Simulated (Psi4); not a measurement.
**UCCSD/cc-pVTZ run of CN (SMILES [C]#N)**

Aim: the vertical ionisation energy of CN at UCCSD/cc-pVTZ, from 2 runs. 

The calculation is run with Psi4 1.11.

1 further run of the same task is left out (set aside as unsound or not needed).

**What is known from experiment.**

**Q: What is the bond length?**
A: Reference works give 1.1718 Å for the gas-phase molecule in its ²Σ ground state [1, 2]. This is the equilibrium separation, derived from molecular spectroscopy [1].

**Q: Where does the C–N stretch lie?**
A: The compiled harmonic wavenumber of gaseous ¹²C¹⁴N is 2068.705 cm⁻¹ [1], the value to set beside a harmonic calculation. Anharmonicity lowers the observed fundamental by roughly 26 cm⁻¹. A gas-phase fundamental of 2046.16 cm⁻¹, quoted from earlier work [4], lies only 22.5 cm⁻¹ below the harmonic value and so appears about 4 cm⁻¹ too high. In solid argon, infrared spectra place the band at 2044.4 cm⁻¹ [3, 4], and that of ¹³CN at 2002.2 cm⁻¹ [4]. These are fundamentals of the trapped radical, which the matrix may shift slightly from the gas.

**Q: What is known of electronic excitation, ionisation and electron attachment?**
A: Laser-induced fluorescence in acetonitrile or methane/nitrogen plasmas excites the B ²Σ⁺ ← X ²Σ⁺ transition at 387 nm [7]; this is a pump wavelength, not a measured absorption maximum. The compiled first ionisation energy is 14 eV [11], a rounded value. For the electron affinity, reference works give 3.82 eV [5] and 3.862 eV [6]; the second agrees with the accepted value, while the first is older and slightly low.

**Q: How strong is the bond, and what is the enthalpy of formation?**
A: The compiled dissociation energy D₀ is 755.6 kJ/mol [10], roughly 10 kJ/mol above the value now accepted. Compiled enthalpies of formation of the gas are 423 ± 4 kJ/mol [8] and, at 0 K, 456 ± 12 kJ/mol [9]. Both are old values, lying on either side of the roughly 440 kJ/mol now accepted, and the difference between them is far too large to come from temperature. None of these three energies is suited to a fine test.

Sources

[1] a printed reference work, on spectroscopic constants of diatomic molecules
[2] a printed reference work, on bond properties of heteronuclear diatomic molecules
[3] "Cyanides, Isocyanides, and Hydrides of Zn, Cd and Hg from Metal Atom and HCN Reactions: Matrix Infrared Spectra and Electronic Structure Calculations" (2021, doi:10.1002/cphc.202100011)
[4] "(Noble Gas) n ‐NC+ Molecular Ions in Noble Gas Matrices: Matrix Infrared Spectra and Electronic Structure Calculations" (2021, doi:10.1002/chem.202103142)
[5] a printed reference work, on molecular dipole moments, polarizabilities and electron affinities
[6] a printed reference work, on electron affinities and ionization of atoms and molecules
[7] a printed reference work, on laser-induced fluorescence detection of plasma species
[8] a printed reference work, on thermochemical and electrochemical data tables
[9] a printed reference work, on standard thermodynamic properties of substances
[10] a printed reference work, on spatial-energy parameters and molecular dissociation energies
[11] a printed reference work, on molecular orbital description of homonuclear diatomic molecules

The runs below aren't set against these values.

## 1. The structure to begin with

The species is CN (2 atoms), meant as a doublet with charge 0. As SMILES, `[C]#N`. Geometry: relaxed at PBE0-D4/def2-TZVP.

Bond lengths: C1–N2 1.160 Å.

## 2. A single-point energy at UCCSD/cc-pVTZ

cn.in reads:

```
memory 1.6 GB

molecule system {
  0 2
  C
  N 1 1.160129
  symmetry c1
  no_reorient
  no_com
}

set basis cc-pVTZ
set reference uhf
set puream true
set e_convergence 1e-09
set d_convergence 1e-08
set scf_type pk
set num_frozen_docc 2
set maxiter 200

E, wfn = energy('ccsd', return_wfn=True)
```

Launch:

```console
psi4 -i cn.in -o cn.out -n 1
```

cn.out:

```text
[...]
  Running in c1 symmetry.
[...]
  Nuclear repulsion =   19.157734052109724
[...]
  Multiplicity = 2
[...]
  Nalpha       = 7
  Nbeta        = 6
[...]
    Number of basis functions: 60
[...]
   @UHF iter   1:   -92.14548012837822   -8.92562e-01   6.55046e-03 ADIIS/DIIS
[...]
   @UHF iter  17:   -92.23527919504600   -8.95284e-13   2.55170e-09 DIIS
[...]
   @S^2 Observed:                1.111376795E+00
[...]
    Orbital Energies [Eh]
    ---------------------
    Alpha Occupied:
       1A    -15.602140     2A    -11.354373     3A     -1.249371
       4A     -0.739079     5A     -0.568403     6A     -0.521540
       7A     -0.521540
    Alpha Virtual:
       8A      0.170340     9A      0.170340    10A      0.271576
      11A      0.377932    12A      0.408308    13A      0.408308
      14A      0.615928    15A      0.730400    16A      0.730400
      17A      0.778271    18A      0.778271    19A      0.818733
      20A      1.028513    21A      1.028513    22A      1.098959
      23A      1.425537    24A      1.425537    25A      1.558005
[...]
  @UHF Final Energy:   -92.23527919504600
   => Energetics <=
    Nuclear Repulsion Energy =             19.1577340521097241
    One-Electron Energy =                -162.3524686465304967
    Two-Electron Energy =                  50.9594553993747610
    Total Energy =                        -92.2352791950460045
  UHF NO Occupations:
  HONO-2 :    5  A 1.9062429
  HONO-1 :    6  A 1.9062429
[...]
 Multipole Moments:
 ------------------------------------------------------------------------------------
     Multipole            Electronic (a.u.)      Nuclear  (a.u.)        Total (a.u.)
 ------------------------------------------------------------------------------------
 L = 1.  Multiply by 2.5417464519 to convert [e a0] to [Debye]
 Dipole X            :         -0.0000000            0.0000000           -0.0000000
 Dipole Y            :         -0.0000000            0.0000000           -0.0000000
 Dipole Z            :         -0.8519147           -0.0015550           -0.8534697
 Magnitude           :                                                    0.8534697
[...]
      * MP2 total energy                      =  -92.512146440390680
[...]
      * CCSD total energy                     =  -92.547137899030702
[...]
```

Wall time 12 s (1 thread of Intel Xeon Platinum 8375C at 2.90GHz (Ice Lake), shared host); peak memory 0.37 GiB.

## 3. The singlet cation, same level

cn.xyz reads:

```xyz
2
CN
C      0.495600    -0.160400     0.255200
N     -0.495600     0.160400    -0.255200
```

run.py reads:

```python
import psi4

psi4.set_memory('1600 MB')
psi4.set_num_threads(1)
psi4.set_output_file('psi4.out', False)

with open('cn.xyz') as f:
    atoms = ''.join(f.readlines()[2:])
molecule = psi4.geometry('1 1\n' + atoms + 'symmetry c1')

psi4.set_options({
    'basis': 'cc-pVTZ',
    'reference': 'rhf',
    'puream': True,
    'e_convergence': 1e-09,
    'd_convergence': 1e-08,
    'scf_type': 'pk',
    'num_frozen_docc': 2,
})

e = psi4.energy('ccsd')
print(f'ccsd energy: {e:.10f} Eh')
for k, v in sorted(psi4.core.scalar_variables().items()):
    print(f'{k:45s} {v:18.10f}')
```

Launch:

```console
python run.py
```

psi4.out:

```text
[...]
  Running in c1 symmetry.
[...]
  Nuclear repulsion =   19.157741572308023
[...]
  Multiplicity = 1
[...]
  Nalpha       = 6
  Nbeta        = 6
[...]
    Number of basis functions: 60
[...]
   @RHF iter   1:   -91.48340855410872   -2.30490e-01   8.68615e-03 DIIS/ADIIS
[...]
   @RHF iter  11:   -91.64150875173517   -8.58904e-11   8.34541e-09 DIIS
[...]
    Orbital Energies [Eh]
    ---------------------
    Doubly Occupied:
       1A    -16.092975     2A    -11.842690     3A     -1.660194
       4A     -0.984188     5A     -0.916270     6A     -0.916270
[...]
  @RHF Final Energy:   -91.64150875173517
   => Energetics <=
    Nuclear Repulsion Energy =             19.1577415723080229
    One-Electron Energy =                -156.7733271596441966
    Two-Electron Energy =                  45.9740768356009823
    Total Energy =                        -91.6415087517351878
[...]
 Multipole Moments:
 ------------------------------------------------------------------------------------
     Multipole            Electronic (a.u.)      Nuclear  (a.u.)        Total (a.u.)
 ------------------------------------------------------------------------------------
 L = 1.  Multiply by 2.5417464519 to convert [e a0] to [Debye]
 Dipole X            :          0.0000000            0.0000000            0.0000000
 Dipole Y            :         -0.0000000            0.0000000           -0.0000000
 Dipole Z            :          1.1414156            0.0015550            1.1429706
 Magnitude           :                                                    1.1429706
[...]
      * MP2 total energy                      =  -92.033423150383200
[...]
      * CCSD total energy                     =  -92.023296513260831
```

On the terminal:

```text
ccsd energy: -92.0232965133 Eh
CC D1 DIAGNOSTIC                                    0.2070429042
CC D2 DIAGNOSTIC                                    0.3779262334
CC NEW D1 DIAGNOSTIC                                0.2070429042
CC T1 DIAGNOSTIC                                    0.0759715289
CCSD CORRELATION ENERGY                            -0.3817877615
CCSD DOUBLES ENERGY                                -0.3817877615
CCSD ITERATIONS                                    20.0000000000
CCSD OPPOSITE-SPIN CORRELATION ENERGY              -0.3218561080
CCSD SAME-SPIN CORRELATION ENERGY                  -0.0599316535
CCSD SINGLES ENERGY                                 0.0000000000
CCSD TOTAL ENERGY                                 -92.0232965133
CURRENT CORRELATION ENERGY                         -0.3817877615
CURRENT ENERGY                                    -92.0232965133
CURRENT REFERENCE ENERGY                          -91.6415087517
DD SOLVATION ENERGY                                 0.0000000000
HF KINETIC ENERGY                                  91.5811601502
HF POTENTIAL ENERGY                              -183.2226689019
HF TOTAL ENERGY                                   -91.6415087517
HF VIRIAL RATIO                                     2.0006589631
MP2 CORRELATION ENERGY                             -0.3919143986
MP2 DOUBLES ENERGY                                 -0.3919143986
MP2 OPPOSITE-SPIN CORRELATION ENERGY               -0.2935058373
MP2 SAME-SPIN CORRELATION ENERGY                   -0.0984085613
MP2 SINGLES ENERGY                                 -0.0000000000
MP2 TOTAL ENERGY                                  -92.0334231504
NUCLEAR REPULSION ENERGY                           19.1577415723
ONE-ELECTRON ENERGY                              -156.7733271596
PCM POLARIZATION ENERGY                             0.0000000000
PE ENERGY                                           0.0000000000
SCF ITERATION ENERGY                              -91.6415087517
SCF ITERATIONS                                     11.0000000000
SCF TOTAL ENERGY                                  -91.6415087517
TWO-ELECTRON ENERGY                                45.9740768356
```

It took 5.7 s on 1 thread of Intel Xeon Platinum 8375C at 2.90GHz (Ice Lake), shared host; peak memory 0.36 GiB.

## 4. Results

At UCCSD/cc-pVTZ, 2 core orbitals frozen:

| quantity | value |
| --- | --- |
| doublet CN: total energy | -92.54714 Eh |
| doublet CN: HOMO energy (Hartree–Fock orbitals) (highest over α and β) | -14.19 eV |
| doublet CN: LUMO energy (Hartree–Fock orbitals) (lowest over α and β) | -0.64 eV |
| doublet CN: correlation energy (2 core orbitals frozen) | -311.9 mEh |
| doublet CN: ⟨S²⟩ of the reference determinant | 1.111 |
| doublet CN: T1 diagnostic | 0.122 |
| singlet cation: total energy | -92.02330 Eh |
| singlet cation: HOMO energy (Hartree–Fock orbitals) | -24.93 eV |
| singlet cation: LUMO energy (Hartree–Fock orbitals) | -14.29 eV |
| singlet cation: HOMO–LUMO gap (Hartree–Fock orbitals) | 10.64 eV |
| singlet cation: correlation energy (2 core orbitals frozen) | -381.8 mEh |
| singlet cation: T1 diagnostic | 0.076 |
| vertical ionisation energy (to the singlet cation) | 14.254 eV |

In words: The vertical ionisation energy comes to 14.25 eV (329 kcal/mol). Only the singlet of the ionised species was computed; a triplet could lie lower. ⟨S²⟩ (doublet CN) is 1.11 where a pure doublet has 0.75: the reference is spin-contaminated. The T1 diagnostic (doublet CN) of 0.122 is above the customary mark for such species, so a single reference may not serve. The T1 diagnostic (singlet cation) of 0.076 is above the customary mark for such species, so a single reference may not serve.
